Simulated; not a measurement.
# SiC: the equilibrium cell

Aim: relax the cell and atoms of SiC.

Computed with an electronic-structure code (DFT PBE, scalar-relativistic, plane waves, PAW, unless a step's input says otherwise).

**Experimental background.**

The hexagonal space group P6₃mc covers several stackings of SiC, so each value below belongs to the polytype named.

For 6H at 292 K, polarised infrared reflectance puts the E1(TO) mode at 797.5 cm⁻¹ and the LO mode for E ⊥ c at a wavelength of 10.26 µm [2]. The TO value is a one-oscillator fit to a gray crystal, with reflectance scaled to a 97% maximum; the colour is linked to impurities that should not affect the main band [2].

For E ∥ c, A1(TO) is fitted at 787.8 cm⁻¹; its position is hard to constrain but clearly below that for E ⊥ c [2]. The corresponding A1(LO) is 966.9 cm⁻¹ with one oscillator and 968.9 cm⁻¹ with four [2]. Compiled 6H dielectric constants along c are 10.03 (static) and 6.70 (high-frequency) [3]. Their ratio, about 1.5, matches the squared LO/TO frequency ratio; this is a consistency check rather than independent support, since static constants of SiC are commonly derived from phonon frequencies by this very relation.

The four-oscillator fit adds weak features at 836.0 (broad), 883.7 and 888.5 cm⁻¹; the source suggests that impurities are connected with the strength of the folded modes [2]. A synthetic moissanite gem shows a further weak mode at 970.0 cm⁻¹ for E ⊥ c, which the source finds consistent with zone folding [2].

Hard X-ray photoemission from n-type 4H wafers, through about 10 nm of annealed SiO₂ on the Si face, gives C 1s at 282.7 eV, alike for four annealing atmospheres [6]. For the N₂-annealed sample, Si 1s lies at 1840.5 ± 0.1 eV, and Si 2s at 151.8 and 151.9 ± 0.1 eV with 6 and 4 keV photons [6]. These energies depend on the Fermi level, so splittings compare better with theory than absolute positions.

Compiled 6H bond lengths are 1.886 Å (three bonds) and 1.894 Å (along the stacking axis) [7]. Compiled cyclotron-resonance masses for 6H are 0.66 ± 0.02 (perpendicular) and 1.85 ± 0.03 m₀ (parallel) for holes, and 0.48 ± 0.02 m₀ for electrons (perpendicular) [8].

The compiled 6H indirect gap, 3.02 eV, is labelled room temperature [4] but matches the known low-temperature excitonic gap. Zero-point motion and exciton binding both place such an edge below a static quasiparticle gap.

Raman lines of a natural 6H grain from siliceous breccia include A1(LO) at 963.0 ± 0.3 cm⁻¹, below both infrared results, and E2(TO) at 762.0 and 783.0 ± 0.3 cm⁻¹ [1]. The E2 lines are unusual, lying some 5 cm⁻¹ below their customary positions.

Several compiled values are doubtful. The 4H c axis of 10.053 Å [3] is roughly 0.3% short. The 6H expansion along a, 4.3 × 10⁻⁶ /K [5], is too high for room temperature, where about 3 × 10⁻⁶ /K is usual. The 4H exciton binding energy of 35 meV [9] compares with a usual 20 meV. The 6H "optical phonon energy" of 0.104 eV [10] falls between the zone-centre TO and LO energies and represents neither.

Sources

[1] "Insight into the structural, elastic and electronic properties of a new orthorhombic 6O-SiC polytype" (2020, doi:10.1038/s41598-020-64415-4)
[2] "Optical properties of silicon carbide for astrophysical applications I. New laboratory infrared reflectance spectra and optical constants" (2008, arXiv:0803.1210)
[3] a printed reference work, on basic parameters of silicon carbide polytypes
[4] a printed reference work, on semiconductor band gaps, excitons and lattice parameters
[5] a printed reference work, on material properties of III-nitride semiconductors and SiC
[6] "Effects of nitridation on SiC/SiO$_2$ structures studied by hard X-ray photoelectron spectroscopy" (2019, arXiv:1912.06592)
[7] a printed reference work, on structural, mechanical and thermal properties of silicon carbide polytypes
[8] a printed reference work, on effective masses and transport in group IV semiconductors
[9] a printed reference work, on zinc oxide ultraviolet photodetectors and wide-gap semiconductors
[10] a printed reference work, on MESFET devices and semiconductor material properties

Compared below:

A printed reference work, textbook reports, for a bulk crystal of SiC at 300 K: lattice constant a 3.0806 Å; lattice constant c 15.1173 Å.

The results are compared with them further down.

## Step 1: Starting point

It takes space group P6_3mc (No. 186, hexagonal). The conventional cell has a = 3.077 Å, b = 3.077 Å, c = 15.098 Å, α = 90.00°, β = 90.00°, γ = 120.00°. Si (site symmetry 3m) is surrounded by 4 C at 1.88 to 1.89 Å. Si (site symmetry 3m) is surrounded by 4 C at 1.89 Å. Around C (site symmetry 3m) lie 4 Si at 1.88 to 1.89 Å. C (site symmetry 3m) is surrounded by 4 Si at 1.89 Å.

Structure file:

```cif
data_structure
_symmetry_space_group_name_H-M 'P 1'
_symmetry_Int_Tables_number 1
_cell_length_a 3.0766
_cell_length_b 3.0766
_cell_length_c 15.0981
_cell_angle_alpha 90.000
_cell_angle_beta 90.000
_cell_angle_gamma 120.000
_cell_volume 123.77
loop_
_atom_site_label
_atom_site_type_symbol
_atom_site_fract_x
_atom_site_fract_y
_atom_site_fract_z
_atom_site_occupancy
Si1 Si 0.33333 0.66667 0.83299 1
Si2 Si 0.66667 0.33333 0.33299 1
Si3 Si 0.66667 0.33333 0.66650 1
Si4 Si 0.33333 0.66667 0.16650 1
Si5 Si 0.00000 0.00000 0.49973 1
Si6 Si 0.00000 0.00000 0.99973 1
C1 C 0.00000 0.00000 0.87437 1
C2 C 0.00000 0.00000 0.37437 1
C3 C 0.33333 0.66667 0.70800 1
C4 C 0.66667 0.33333 0.20800 1
C5 C 0.66667 0.33333 0.54152 1
C6 C 0.33333 0.66667 0.04152 1
```

The structure comes from the Materials Project (structure only).

## Step 2: A first look at the start

input.yaml reads:

```yaml
crystal:
  lattice:
    - [3.07662101, 0.0, 0.0]
    - [-1.53831051, 2.66443195, 0.0]
    - [0.0, 0.0, 15.09808432]
  atoms:
    - { symbol: Si, position: [0.33333333, 0.66666667, 0.83298615] }
    - { symbol: Si, position: [0.66666667, 0.33333333, 0.33298615] }
    - { symbol: Si, position: [0.66666667, 0.33333333, 0.6665006] }
    - { symbol: Si, position: [0.33333333, 0.66666667, 0.1665006] }
    - { symbol: Si, position: [0.0, 0.0, 0.49972942] }
    - { symbol: Si, position: [0.0, 0.0, 0.99972942] }
    - { symbol: C, position: [0.0, 0.0, 0.87436641] }
    - { symbol: C, position: [0.0, 0.0, 0.37436641] }
    - { symbol: C, position: [0.33333333, 0.66666667, 0.70799678] }
    - { symbol: C, position: [0.66666667, 0.33333333, 0.20799678] }
    - { symbol: C, position: [0.66666667, 0.33333333, 0.54152164] }
    - { symbol: C, position: [0.33333333, 0.66666667, 0.04152164] }
basis:
  ecutwfc: 420
kpoints:
  mp_grid: { grid: [6, 6, 2] }
hamiltonian:
  xc: pbe
scf:
  occupations: { method: gaussian, width: 0.1 }
output:
  forces: true
  stress: true
  eigenvalues: true
```

The run is started by

```sh
> dft run input.yaml --threads 4 --pin off --max-ram 8192MiB --backend cpu --events-out ev --progress --plain --runs-dir out
```

Output, shortened:

```text
[...]
SCF converged after 6 iterations
Free energy (F): -5322.910470 eV
[...]
E sigma→0 (E₀):  -5322.910470 eV
Fermi energy:    10.579397 eV
[...]
--- Forces (eV/Å), atoms counted from 1 ---
  atom   1  Si     0.00000000    -0.00000000     0.00733049
  atom   2  Si    -0.00000000     0.00000000     0.00733049
  atom   3  Si     0.00000000    -0.00000000     0.00526450
  atom   4  Si    -0.00000000     0.00000000     0.00526450
  atom   5  Si     0.00000000    -0.00000000    -0.00462134
  atom   6  Si    -0.00000000     0.00000000    -0.00462134
  atom   7  C      0.00000000     0.00000000     0.00075935
  atom   8  C     -0.00000000    -0.00000000     0.00075935
[...]
--- Stress (GPa, compression-positive) ---
        4.016247      -0.000000       0.000000
       -0.000000       4.016247       0.000000
       -0.000000       0.000000       3.765888
  P = ⅓ Tr σ = 3.9328 GPa (39.328 kbar)
--- Band table (eV; the first three rows and the last of 14) ---
[...]
```

Run time: 3.4 s. Hardware: 4 threads of Intel Xeon at 2.50GHz (Skylake/Cascade Lake), shared host; peak memory 0.42 GiB.

Read-out: pressure 3.9 GPa, largest force 0.01 eV/Å, gap on this mesh 2.02 eV. By this gap the next run takes a mesh of 12×12×2 and a smearing of 0.02 eV.

(Part 1 of 2 ends here.)
